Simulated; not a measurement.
# BPO4: one candidate structure, part 3 of 3

Aim: relax BPO4 from this start, structure listed in a database for this formula (I-4, No. 82), and see where it ends.

DFT PBE, scalar-relativistic, plane waves, PAW.

## 4. The relaxation

input.yaml reads:

```yaml
crystal:
  lattice:
    - [-2.2121203718, 2.2121203718, 3.3563560926]
    - [2.2121203718, -2.2121203718, 3.3563560926]
    - [2.2121203718, 2.2121203718, -3.3563560926]
  atoms:
    - { symbol: B, position: [0.25, 0.75, 0.5] }
    - { symbol: P, position: [0.0, 0.0, 0.0] }
    - { symbol: O, position: [0.2611761692, 0.385867992, 0.3930795641] }
    - { symbol: O, position: [0.614132008, 0.0072115721, 0.8753081772] }
    - { symbol: O, position: [0.9927884279, 0.8680966051, 0.6069204359] }
    - { symbol: O, position: [0.1319033949, 0.7388238308, 0.1246918228] }
basis:
  ecutwfc: 420
kpoints:
  mp_grid: { grid: [8, 8, 8] }
hamiltonian:
  xc: pbe
scf:
  occupations: { method: gaussian, width: 0.02 }
output:
  forces: true
  stress: true
  eigenvalues: true
relax:
  adjacent_minimum: "off"
  f_tol: 0.01
  max_steps: 80
  cell: { stress_tol: 0.05 }
```

Command:

```console
$ dft run input.yaml --threads 1 --pin off --max-ram 2560MiB --backend cpu --events-out ev --progress --plain --runs-dir out
```

Output:

```text
Warning: RAYON_NUM_THREADS=1 ignored (pool sized by the plan → 1); use --threads N
Engine: dft, aarch64-unknown-linux-gnu
Pseudopotentials: kind: paw
Pseudopotential: B, paw, valence charge 3, recommended cutoff 420 eV (normal), B.paw
Pseudopotential: P, paw, valence charge 5, recommended cutoff 420 eV (normal), P.paw
Pseudopotential: O, paw, valence charge 6, recommended cutoff 420 eV (normal), O.paw
Functional definition: PBE
  parameter kappa = 0.804
  parameter beta = 0.06672455060314922
  exchange = pbe_x(kappa = kappa, mu = beta*pi^2/3)
  correlation = pbe_c(beta = beta)
Crystal: 6 atoms, lattice volume = 65.697 Å³
Basis set: ecut = 420 eV, 1307 PW (Γ), exchange–correlation on 64×64×64 points (8 copies of the dense FFT grid, shifted against one another)
Bands: 22, of which v1, the nominal top of the filled ones, is band 16 counted from 1 (15 counted from 0)
Symmetry: 4 space group operations
Space group: I-4 (ITA 82), of the structure as read, at distance tolerance 4.0e-5 Å
k-points: 78 of 512 (time reversal used)
Non-local potential: B, projectors of the file, l = 0: 2, l = 1: 2, l = 2: 1
Non-local potential: P, projectors of the file, l = 0: 2, l = 1: 2, l = 2: 2
Non-local potential: O, projectors of the file, l = 0: 2, l = 1: 2, l = 2: 1
PAW form: soft (Blöchl's): semilocal exchange-correlation on the pseudo side does not see the compensation charge
PAW one-centre angular grid: B, 110 points (default); XC on 64 Gauss nodes
PAW one-centre angular grid: P, 110 points (default); XC on 64 Gauss nodes
PAW one-centre angular grid: O, 110 points (default); XC on 64 Gauss nodes
Initial density: superposition of atomic densities (neutral atoms: chi_scale 0, normalization atom), corrected by the library's trained network
Initial wavefunctions: pseudopotential atomic-orbital guess
Functional: x = pbe(κ = 0.804, μ = 0.2195149727645171), c = pbe(β = 0.06672455060314922)
SCF iter   1: F=—  HF=-3185.151072 eV  |F-HF|=—  |Δ(HF+E_count)|=         —  Δρ=1.68e-3  dr2=6.26e-4  ethr=1.77e-3  ⟨swp⟩=7.7  Hψ=10858  notcnv=0
preconditioner: auto → none  [insulator: Δε(μ)=7.257 eV  Ē_g=17.843 eV  σ=0.020 eV  W_gap=1.00  n_scr=14 (ndim 8)  ℏωp=25.9 eV  f_vac=0.149  D(μ)=0.00/eV (n_scr^D=0)  ε∞_Penn≈3.1]
SCF iter   2: F=—  HF=-3185.153597 eV  |F-HF|=—  |Δ(HF+E_count)|=   2.52e-3  Δρ=1.16e-3  dr2=5.69e-4  ethr=1.96e-6  ⟨swp⟩=3.5  Hψ=4635  notcnv=0  defer=135
SCF iter   3: F=—  HF=-3185.153712 eV  |F-HF|=—  |Δ(HF+E_count)|=   1.15e-4  Δρ=6.30e-4  dr2=6.47e-5  ethr=1.78e-6  ⟨swp⟩=2.6  Hψ=2680  notcnv=0  defer=135
SCF iter   4: F=—  HF=-3185.153956 eV  |F-HF|=—  |Δ(HF+E_count)|=   2.44e-4  Δρ=1.46e-4  dr2=1.61e-5  ethr=2.02e-7  ⟨swp⟩=2.0  Hψ=2988  notcnv=0  defer=135
SCF iter   5: F=—  HF=-3185.153953 eV  |F-HF|=—  |Δ(HF+E_count)|=   3.20e-6  Δρ=7.19e-5  dr2=2.53e-6  ethr=5.02e-8  ⟨swp⟩=2.1  Hψ=2439  notcnv=0  defer=135
SCF iter   6: F=—  HF=-3185.153953 eV  |F-HF|=—  |Δ(HF+E_count)|=   1.69e-7  Δρ=3.05e-5  dr2=5.81e-7  ethr=7.91e-9  ⟨swp⟩=2.1  Hψ=2592  notcnv=0  defer=135
SCF iter   7: F=-3185.153953 eV  HF=-3185.153953 eV  |F-HF|=1.93e-9  |Δ(HF+E_count)|=   1.73e-7  Δρ=3.01e-6  dr2=1.92e-9  ethr=3.13e-10  ⟨swp⟩=9.5  Hψ=9178  notcnv=0
SCF 1 converged in 7 iterations: F = -3185.153953 eV  dr2 = 1.92e-9
relax step   1: F+E_penalty+E_count = -3185.15395266 eV  Δ(F+E_penalty+E_count) = +0.000e0 eV  max|allowed force component| = 2.177e-2 eV/Å  Δτ_max = 0.0000 Å  P = -0.022 GPa  Ω = 65.697 Å³  (7 SCF iters, dr2 threshold 1.00e-7 eV, accepted)
Crystal: 6 atoms, lattice volume = 65.756 Å³
Initial density: handed on by an earlier stage of this run
Initial wavefunctions: those handed on with the density
iter 1 solved again at ethr=6.20e-8 eV; its pass at ethr=3.10e-3 eV (dr2=1.98e-5 eV) is discarded
SCF iter   1: F=—  HF=-3185.153797 eV  |F-HF|=—  |Δ(HF+E_count)|=         —  Δρ=2.74e-4  dr2=2.12e-5  ethr=6.20e-8  ⟨swp⟩=3.0  Hψ=10802  notcnv=0
preconditioner: auto → none  [insulator: Δε(μ)=7.259 eV  Ē_g=17.841 eV  σ=0.020 eV  W_gap=1.00  n_scr=14 (ndim 8)  ℏωp=25.9 eV  f_vac=0.149  D(μ)=0.00/eV (n_scr^D=0)  ε∞_Penn≈3.1]
SCF iter   2: F=—  HF=-3185.153796 eV  |F-HF|=—  |Δ(HF+E_count)|=   6.05e-7  Δρ=1.29e-4  dr2=3.02e-6  ethr=6.20e-8  ⟨swp⟩=2.6  Hψ=2652  notcnv=0
SCF iter   3: F=—  HF=-3185.153797 eV  |F-HF|=—  |Δ(HF+E_count)|=   5.44e-8  Δρ=3.92e-5  dr2=6.70e-7  ethr=9.44e-9  ⟨swp⟩=2.6  Hψ=2873  notcnv=0
SCF iter   4: F=-3185.153796 eV  HF=-3185.153796 eV  |F-HF|=9.11e-10  |Δ(HF+E_count)|=   1.28e-7  Δρ=1.19e-5  dr2=2.29e-8  ethr=9.25e-11  ⟨swp⟩=5.9  Hψ=9304  notcnv=0
SCF 2 converged in 4 iterations: F = -3185.153796 eV  dr2 = 2.29e-8
relax step   2: F+E_penalty+E_count = -3185.15379640 eV  Δ(F+E_penalty+E_count) = +1.563e-4 eV  max|allowed force component| = 1.945e-2 eV/Å  Δτ_max = 0.0013 Å  P = -0.041 GPa  Ω = 65.756 Å³  energy of the carried Pulay correction = -2.752e-4 eV  (4 SCF iters, dr2 threshold 2.96e-8 eV, accepted)
Crystal: 6 atoms, lattice volume = 65.943 Å³
iter 1 solved again at ethr=8.59e-7 eV; its pass at ethr=3.10e-3 eV (dr2=2.75e-4 eV) is discarded
SCF iter   1: F=—  HF=-3185.153181 eV  |F-HF|=—  |Δ(HF+E_count)|=         —  Δρ=1.04e-3  dr2=2.99e-4  ethr=8.59e-7  ⟨swp⟩=3.0  Hψ=10907  notcnv=0
preconditioner: auto → none  [insulator: Δε(μ)=7.261 eV  Ē_g=17.840 eV  σ=0.020 eV  W_gap=1.00  n_scr=14 (ndim 8)  ℏωp=25.9 eV  f_vac=0.152  D(μ)=0.00/eV (n_scr^D=0)  ε∞_Penn≈3.1]
SCF iter   2: F=—  HF=-3185.153103 eV  |F-HF|=—  |Δ(HF+E_count)|=   7.80e-5  Δρ=4.62e-4  dr2=3.78e-5  ethr=8.59e-7  ⟨swp⟩=2.3  Hψ=2573  notcnv=0
SCF iter   3: F=—  HF=-3185.153105 eV  |F-HF|=—  |Δ(HF+E_count)|=   2.66e-6  Δρ=1.09e-4  dr2=3.52e-6  ethr=1.18e-7  ⟨swp⟩=2.7  Hψ=2842  notcnv=0
SCF iter   4: F=—  HF=-3185.153105 eV  |F-HF|=—  |Δ(HF+E_count)|=   2.56e-7  Δρ=3.62e-5  dr2=4.50e-7  ethr=1.10e-8  ⟨swp⟩=2.0  Hψ=2757  notcnv=0
SCF iter   5: F=-3185.153105 eV  HF=-3185.153105 eV  |F-HF|=3.48e-9  |Δ(HF+E_count)|=   7.31e-8  Δρ=7.17e-6  dr2=1.35e-8  ethr=7.39e-11  ⟨swp⟩=5.8  Hψ=9173  notcnv=0
SCF 3 converged in 5 iterations: F = -3185.153105 eV  dr2 = 1.35e-8
relax step   3: F+E_penalty+E_count = -3185.15310511 eV  Δ(F+E_penalty+E_count) = +6.913e-4 eV  max|allowed force component| = 4.097e-3 eV/Å  Δτ_max = 0.0051 Å  P = -0.002 GPa  Ω = 65.943 Å³  energy of the carried Pulay correction = -1.154e-3 eV  (5 SCF iters, dr2 threshold 2.36e-8 eV, accepted)
Initial wavefunctions: pseudopotential atomic-orbital guess (no wavefunctions were taken with the density)
iter 1 solved again at ethr=1.48e-6 eV; its pass at ethr=3.10e-3 eV (dr2=4.74e-4 eV) is discarded
SCF iter   1: F=—  HF=-3185.154248 eV  |F-HF|=—  |Δ(HF+E_count)|=         —  Δρ=7.52e-5  dr2=1.99e-7  ethr=1.48e-6  ⟨swp⟩=3.9  Hψ=15578  notcnv=0
eigensolver tolerance schedule: the retry pair's looser diagonalisation over-reported the residual by 2386.56 of it (diagonalisation noise at an unbounded share of the residual, at the tolerance the schedule requests for it); recorded, not acted on — ethr = c·dr2/N_el stays at c = 1.0e-1
preconditioner: auto → none  [insulator: Δε(μ)=7.259 eV  Ē_g=17.840 eV  σ=0.020 eV  W_gap=1.00  n_scr=14 (ndim 8)  ℏωp=25.9 eV  f_vac=0.152  D(μ)=0.00/eV (n_scr^D=0)  ε∞_Penn≈3.1]
SCF iter   2: F=—  HF=-3185.154323 eV  |F-HF|=—  |Δ(HF+E_count)|=   7.58e-5  Δρ=3.71e-5  dr2=5.04e-8  ethr=6.20e-10  ⟨swp⟩=3.2  Hψ=3709  notcnv=0
SCF iter   3: F=—  HF=-3185.154347 eV  |F-HF|=—  |Δ(HF+E_count)|=   2.33e-5  Δρ=7.06e-6  dr2=1.18e-8  ethr=1.57e-10  ⟨swp⟩=2.0  Hψ=2668  notcnv=0
SCF iter   4: F=—  HF=-3185.154347 eV  |F-HF|=—  |Δ(HF+E_count)|=   3.79e-7  Δρ=1.14e-6  dr2=3.07e-10  ethr=3.70e-11  ⟨swp⟩=2.0  Hψ=2869  notcnv=0
SCF iter   5: F=-3185.154347 eV  HF=-3185.154347 eV  |F-HF|=1.14e-9  |Δ(HF+E_count)|=   5.13e-9  Δρ=4.30e-7  dr2=3.29e-11  ethr=1.00e-12  ⟨swp⟩=7.0  Hψ=7798  notcnv=0
SCF 4 converged in 5 iterations: F = -3185.154347 eV  dr2 = 3.29e-11
relax step   4: F+E_penalty+E_count = -3185.15434701 eV  Δ(F+E_penalty+E_count) = -1.242e-3 eV  max|allowed force component| = 4.283e-3 eV/Å  Δτ_max = 0.0000 Å  P = +0.030 GPa  Ω = 65.943 Å³  stress off target by 3.42e-2 GPa  SCF on the basis re-selected at this cell (its energy is not comparable with the rows above)  (5 SCF iters)
basis re-selected at this cell: Δ(F+E_penalty+E_count) = -1.242e-3 eV, ΔP = +0.032 GPa vs the last step (what re-selecting the basis moved, of the pressure what is left beyond the Pulay correction that the steps carried, after the strain that the cell walked since its last selection, with what the two solves' SCF thresholds leave and, on support functions, any second-order correction that the steps lacked; it is no measure of the basis error at this ecutwfc). This SCF's stress stands 3.42e-2 GPa from its target on what of the cell is left free (relax.cell.stress_tol is 5.00e-2 GPa) and its largest allowed force component is 4.28e-3 eV/Å (relax.f_tol is 1.00e-2 eV/Å): within both
SCF converged after 5 iterations
Free energy (F): -3185.154347 eV
Harris-Foulkes:  -3185.154347 eV  (|F-HF|=1.14e-9)
Internal energy: -3185.154347 eV  (E = F + TS)
E sigma→0 (E₀):  -3185.154347 eV
Fermi energy:    6.050110 eV
--- Per-component energies (eV) ---
  E_band       = -154.822208
  E_kinetic    = 837.653246
  E_local      = -2046.873342  (includes V_loc(G=0)·N_el)
  E_nonlocal   = 233.541089
  E_hartree    = 727.450024
  E_xc         = -389.926098
  E_vxc        = -477.126387  (∫ρ·V_xc dr)
  E_paw        = -1283.348158  (= ΣΔE_a)
  E_vpaw       = -156.927013  (= ΣTr[D̂ρ^β])
  E_aug_tail   = 0.010225  (compensation charges beyond the density's cutoff)
  E_ewald      = -1263.661334
  E_smearing   = -0.000000  (= −TS)
  E_closure    = -0.000000  (closes the sum)
  Σ components = -3185.154347   (vs F -3185.154347, Δ=0.00e0)
--- Forces (eV/Å), atoms counted from 1 ---
  atom   1  B      0.00000000    -0.00000000     0.00000000
  atom   2  P     -0.00000000     0.00000000     0.00000000
  atom   3  O     -0.00428284    -0.00008543     0.00137664
  atom   4  O     -0.00008543     0.00428284    -0.00137664
  atom   5  O      0.00428284     0.00008543     0.00137664
  atom   6  O      0.00008543    -0.00428284    -0.00137664
  max |Σ_I F_I| component: 9.02e-17 eV/Å
--- Stress (GPa, compression-positive) ---
        0.034152      -0.000012       0.000000
        0.000012       0.034152       0.000000
        0.000000       0.000000       0.022085
  P = ⅓ Tr σ = 0.0301 GPa (0.301 kbar)
--- Band table (eV; the first three rows and the last of 78) ---
  k-point 0: bands = ["-18.5118", "-15.3051", "-15.3051", "-15.0980", "-8.3826", "-4.5037", "-4.5037", "-3.8760", "-0.7363", "0.2621", "0.9461", "1.2120", "1.2120", "1.3402", "2.2727", "2.2727", "9.6798", "10.9345", "12.8676", "12.8676", "13.9974", "16.3133"]
  k-point 1: bands = ["-18.4251", "-15.4671", "-15.3181", "-15.1219", "-8.1841", "-4.6619", "-4.3771", "-3.7393", "-0.8224", "0.3403", "0.7818", "1.0979", "1.1794", "1.3162", "2.2627", "2.3009", "10.0659", "11.1096", "12.6202", "12.8798", "14.0599", "15.9451"]
  k-point 2: bands = ["-18.1774", "-15.8786", "-15.3466", "-15.1871", "-7.6575", "-5.0176", "-4.0419", "-3.4881", "-1.0147", "0.2591", "0.5141", "0.6623", "1.0938", "1.6099", "2.2325", "2.3575", "10.9338", "11.4680", "12.2258", "13.0658", "14.1536", "15.5550"]
  k-point 77: bands = ["-17.5856", "-16.6345", "-15.3996", "-15.3996", "-5.9265", "-5.5001", "-3.5896", "-3.5896", "-0.4964", "-0.1290", "0.1333", "0.1333", "0.3844", "0.5743", "2.4203", "2.4203", "12.0772", "12.0772", "12.1845", "12.2916", "14.9897", "16.0746"]
--- Relaxed structure (3 steps of the walk, 3 accepted, 1 SCFs on fresh bases) ---
  F+E_penalty+E_count = -3185.15434701 eV   max|allowed force component| = 4.283e-3 eV/Å   (the final SCF, on the basis selected at the relaxed cell)
  cell:  # Å, volume = 65.9431 Å³
    - [-2.217103084777045, 2.217103084777045, 3.353803777830876]
    - [2.217103084777045, -2.217103084777045, 3.353803777830876]
    - [2.217103084777045, 2.217103084777045, -3.353803777830876]
  atoms:
    - { symbol: B, position: [0.25, 0.75, 0.5] }
    - { symbol: P, position: [2.050574629680505e-20, 8.252771884710897e-21, 2.859027362821963e-20] }
    - { symbol: O, position: [0.25965617557757814, 0.3858319288076662, 0.3916641870745992] }
    - { symbol: O, position: [0.6141680711923339, 0.005832258266932955, 0.8738242467699121] }
    - { symbol: O, position: [0.994167741733067, 0.867991988502979, 0.6083358129254008] }
    - { symbol: O, position: [0.132008011497021, 0.7403438244224219, 0.12617575323008803] }
```

It took 60 s on 1 thread of Arm Neoverse V1, shared host; peak memory 0.41 GiB.

Relaxation path:

| step | energy from step 1 (eV/cell) | largest force component (eV/Å) | pressure (GPa) | volume (Å³) |
| --- | --- | --- | --- | --- |
| 1 | 0.0000 | 0.0218 | -0.02 | 65.70 |
| 2 | 0.0002 | 0.0195 | -0.04 | 65.76 |
| 3 | 0.0008 | 0.0041 | 0.00 | 65.94 |
| 4 | -0.0004 | 0.0043 | 0.03 | 65.94 |

Step 1 is the start. Step 4 repeats the geometry before it on a plane-wave basis chosen anew for that cell, so its energy need not be comparable with the rows above.

Lengths and angles in the start's conventional setting:

|  | before | after | change |
| --- | --- | --- | --- |
| a (Å) | 4.424 | 4.434 | +0.2 % |
| b (Å) | 4.424 | 4.434 | +0.2 % |
| c (Å) | 6.713 | 6.708 | -0.1 % |
| volume (Å³/atom) | 10.95 | 10.99 | +0.4 % |
| shortest distance (Å) | 1.474 | 1.473 | 0.0 % |
| space group (0.01 Å) | I-4 | I-4 | same |

The run keeps the 4 symmetry operations of the start, so it could not have lowered the symmetry.

## 5. Changing settings: symmetry.detect false, ecutwfc 550 eV, xc_grid 1

input.yaml reads:

```yaml
crystal:
  lattice:
    - [-2.2171030848, 2.2171030848, 3.3538037778]
    - [2.2171030848, -2.2171030848, 3.3538037778]
    - [2.2171030848, 2.2171030848, -3.3538037778]
  atoms:
    - { symbol: B, position: [0.25, 0.75, 0.5] }
    - { symbol: P, position: [0.0, 0.0, 0.0] }
    - { symbol: O, position: [0.2596561756, 0.3858319288, 0.3916641871] }
    - { symbol: O, position: [0.6141680712, 0.0058322583, 0.8738242468] }
    - { symbol: O, position: [0.9941677417, 0.8679919885, 0.6083358129] }
    - { symbol: O, position: [0.1320080115, 0.7403438244, 0.1261757532] }
  symmetry: { detect: false }
basis:
  ecutwfc: "550 eV"
  xc_grid: 1
kpoints:
  mp_grid: { grid: [8, 8, 8] }
hamiltonian:
  xc: pbe
scf:
  occupations: { method: gaussian, width: 0.02 }
output:
  forces: true
  eigenvalues: true
  stress: true
```

Command:

```console
$ dft run input.yaml --threads 1 --pin off --max-ram 2560MiB --backend cpu --events-out ev --progress --plain --runs-dir out
```

Output:

```text
Warning: RAYON_NUM_THREADS=1 ignored (pool sized by the plan → 1); use --threads N
[... 10 set-up lines as earlier in the session ...]
Crystal: 6 atoms, lattice volume = 65.943 Å³
Basis set: ecut = 550 eV, 1913 PW (Γ)
Bands: 22, of which v1, the nominal top of the filled ones, is band 16 counted from 1 (15 counted from 0)
Symmetry: 1 space group operations
k-points: 260 of 512 (time reversal used)
[... 10 set-up lines as earlier in the session ...]
SCF iter   1: F=—  HF=-3185.176631 eV  |F-HF|=—  |Δ(HF+E_count)|=         —  Δρ=2.00e-3  dr2=6.52e-4  ethr=1.77e-3  ⟨swp⟩=7.9  Hψ=37401  notcnv=0
preconditioner: auto → none  [insulator: Δε(μ)=7.257 eV  Ē_g=17.840 eV  σ=0.020 eV  W_gap=1.00  n_scr=14 (ndim 8)  ℏωp=25.9 eV  f_vac=0.152  D(μ)=0.00/eV (n_scr^D=0)  ε∞_Penn≈3.1]
SCF iter   2: F=—  HF=-3185.178358 eV  |F-HF|=—  |Δ(HF+E_count)|=   1.73e-3  Δρ=1.16e-3  dr2=3.92e-4  ethr=2.04e-6  ⟨swp⟩=3.6  Hψ=15562  notcnv=0  defer=446
SCF iter   3: F=—  HF=-3185.178591 eV  |F-HF|=—  |Δ(HF+E_count)|=   2.32e-4  Δρ=5.41e-4  dr2=4.86e-5  ethr=1.23e-6  ⟨swp⟩=2.0  Hψ=8351  notcnv=0  defer=187
automatic band count: iteration 3 solves 21 bands in place of 22: the levels show a gap, and the empty bands left out lie too high to hold charge; the band table lists the bands solved (type scf.n_extra_bands for more)
SCF iter   4: F=—  HF=-3185.178698 eV  |F-HF|=—  |Δ(HF+E_count)|=   1.08e-4  Δρ=1.30e-4  dr2=5.21e-6  ethr=1.52e-7  ⟨swp⟩=2.3  Hψ=9262  notcnv=0  defer=187
SCF iter   5: F=—  HF=-3185.178705 eV  |F-HF|=—  |Δ(HF+E_count)|=   6.24e-6  Δρ=4.14e-5  dr2=5.49e-7  ethr=1.63e-8  ⟨swp⟩=2.1  Hψ=8643  notcnv=0  defer=187
SCF iter   6: F=-3185.178705 eV  HF=-3185.178705 eV  |F-HF|=3.75e-8  |Δ(HF+E_count)|=   3.41e-7  Δρ=1.26e-5  dr2=6.99e-8  ethr=3.13e-10  ⟨swp⟩=10.2  Hψ=28191  notcnv=0
SCF 1 converged in 6 iterations: F = -3185.178705 eV  dr2 = 6.99e-8
SCF converged after 6 iterations
Free energy (F): -3185.178705 eV
Harris-Foulkes:  -3185.178705 eV  (|F-HF|=3.75e-8)
Internal energy: -3185.178705 eV  (E = F + TS)
E sigma→0 (E₀):  -3185.178705 eV
Fermi energy:    6.051206 eV
--- Per-component energies (eV) ---
  E_band       = -154.792824
  E_kinetic    = 837.007322
  E_local      = -2046.817260  (includes V_loc(G=0)·N_el)
  E_nonlocal   = 234.104704
  E_hartree    = 727.449758
  E_xc         = -389.758341
  E_vxc        = -476.909580  (∫ρ·V_xc dr)
  E_paw        = -1283.506162  (= ΣΔE_a)
  E_vpaw       = -157.081935  (= ΣTr[D̂ρ^β])
  E_aug_tail   = 0.002609  (compensation charges beyond the density's cutoff)
  E_ewald      = -1263.661334
  E_smearing   = -0.000000  (= −TS)
  E_closure    = -0.000000  (closes the sum)
  Σ components = -3185.178705   (vs F -3185.178705, Δ=0.00e0)
--- Forces (eV/Å), atoms counted from 1 ---
  atom   1  B     -0.00001299     0.00002524    -0.00001088
  atom   2  P     -0.00001220     0.00001466    -0.00000443
  atom   3  O     -0.00533385     0.00258341     0.00084087
  atom   4  O      0.00268744     0.00528616    -0.00092396
  atom   5  O      0.00517089    -0.00278518     0.00080382
  atom   6  O     -0.00278037    -0.00525379    -0.00085306
  max |Σ_I F_I| component: 2.81e-4 eV/Å
--- Stress (GPa, compression-positive) ---
        0.065940      -0.000005      -0.000245
        0.000028       0.066264       0.000017
       -0.000246       0.000017       0.060381
  P = ⅓ Tr σ = 0.0642 GPa (0.642 kbar)
--- Band table (eV; the first three rows and the last of 260) ---
  k-point 0: bands = ["-18.5101", "-15.3030", "-15.3030", "-15.0959", "-8.3814", "-4.5028", "-4.5028", "-3.8753", "-0.7358", "0.2626", "0.9465", "1.2131", "1.2131", "1.3414", "2.2733", "2.2733", "9.6816", "10.9352", "12.8685", "12.8685", "13.9981"]
  k-point 1: bands = ["-18.4234", "-15.4651", "-15.3161", "-15.1198", "-8.1829", "-4.6611", "-4.3762", "-3.7384", "-0.8219", "0.3408", "0.7827", "1.0987", "1.1802", "1.3169", "2.2632", "2.3014", "10.0677", "11.1103", "12.6212", "12.8807", "14.0605"]
  k-point 2: bands = ["-18.1758", "-15.8767", "-15.3446", "-15.1851", "-7.6563", "-5.0166", "-4.0408", "-3.4871", "-1.0142", "0.2598", "0.5146", "0.6629", "1.0946", "1.6106", "2.2332", "2.3580", "10.9355", "11.4687", "12.2266", "13.0668", "14.1539"]
  k-point 259: bands = ["-17.5839", "-16.6327", "-15.3977", "-15.3976", "-5.9256", "-5.4988", "-3.5887", "-3.5887", "-0.4963", "-0.1290", "0.1338", "0.1339", "0.3848", "0.5746", "2.4207", "2.4208", "12.0781", "12.0781", "12.1860", "12.2923", "14.9901"]
```

Wall time 57 s (1 thread of Arm Neoverse V1, shared host); peak memory 0.66 GiB.

| run | ending | energy change | pressure (GPa) | gap (eV) | force (eV/Å) | cycles | time |
| --- | --- | --- | --- | --- | --- | --- | --- |
| step 4 | converged | 0 | 0.0 | 7.26 | 0.00 | - | 60 s |
| variant | converged | -4.1 meV/atom | 0.1 | 7.26 | 0.01 | 6 | 57 s |

Changing the use of symmetry, cutoff and numerical grids moves the energy by -4.1 meV/atom.

## 6. Results

What follows sums up all 3 parts. Changes of volume or cell count from the first structure of part 1.

Formation energies count from the elements, computed with the same settings in runs not shown here.

| quantity | value |
| --- | --- |
| cell (conventional) | a = 4.434 Å, b = 4.434 Å, c = 6.708 Å, α = 90.00°, β = 90.00°, γ = 90.00° |
| space group | I-4 (No. 82) |
| volume | 10.99 Å³/atom |
| gap on the mesh | 7.26 eV |
| formation energy from the elements | -2.282 eV/atom |

In words: The space group stayed I-4, and from the first guess the volume went from 10.46 to 10.99 Å³/atom. With -2.28 eV/atom it lies under the elements, which doesn't yet make it stable against other compounds of them.

These are semilocal Kohn-Sham gaps, which aren't the measured quantity. Such gaps usually fall short of the measured ones.
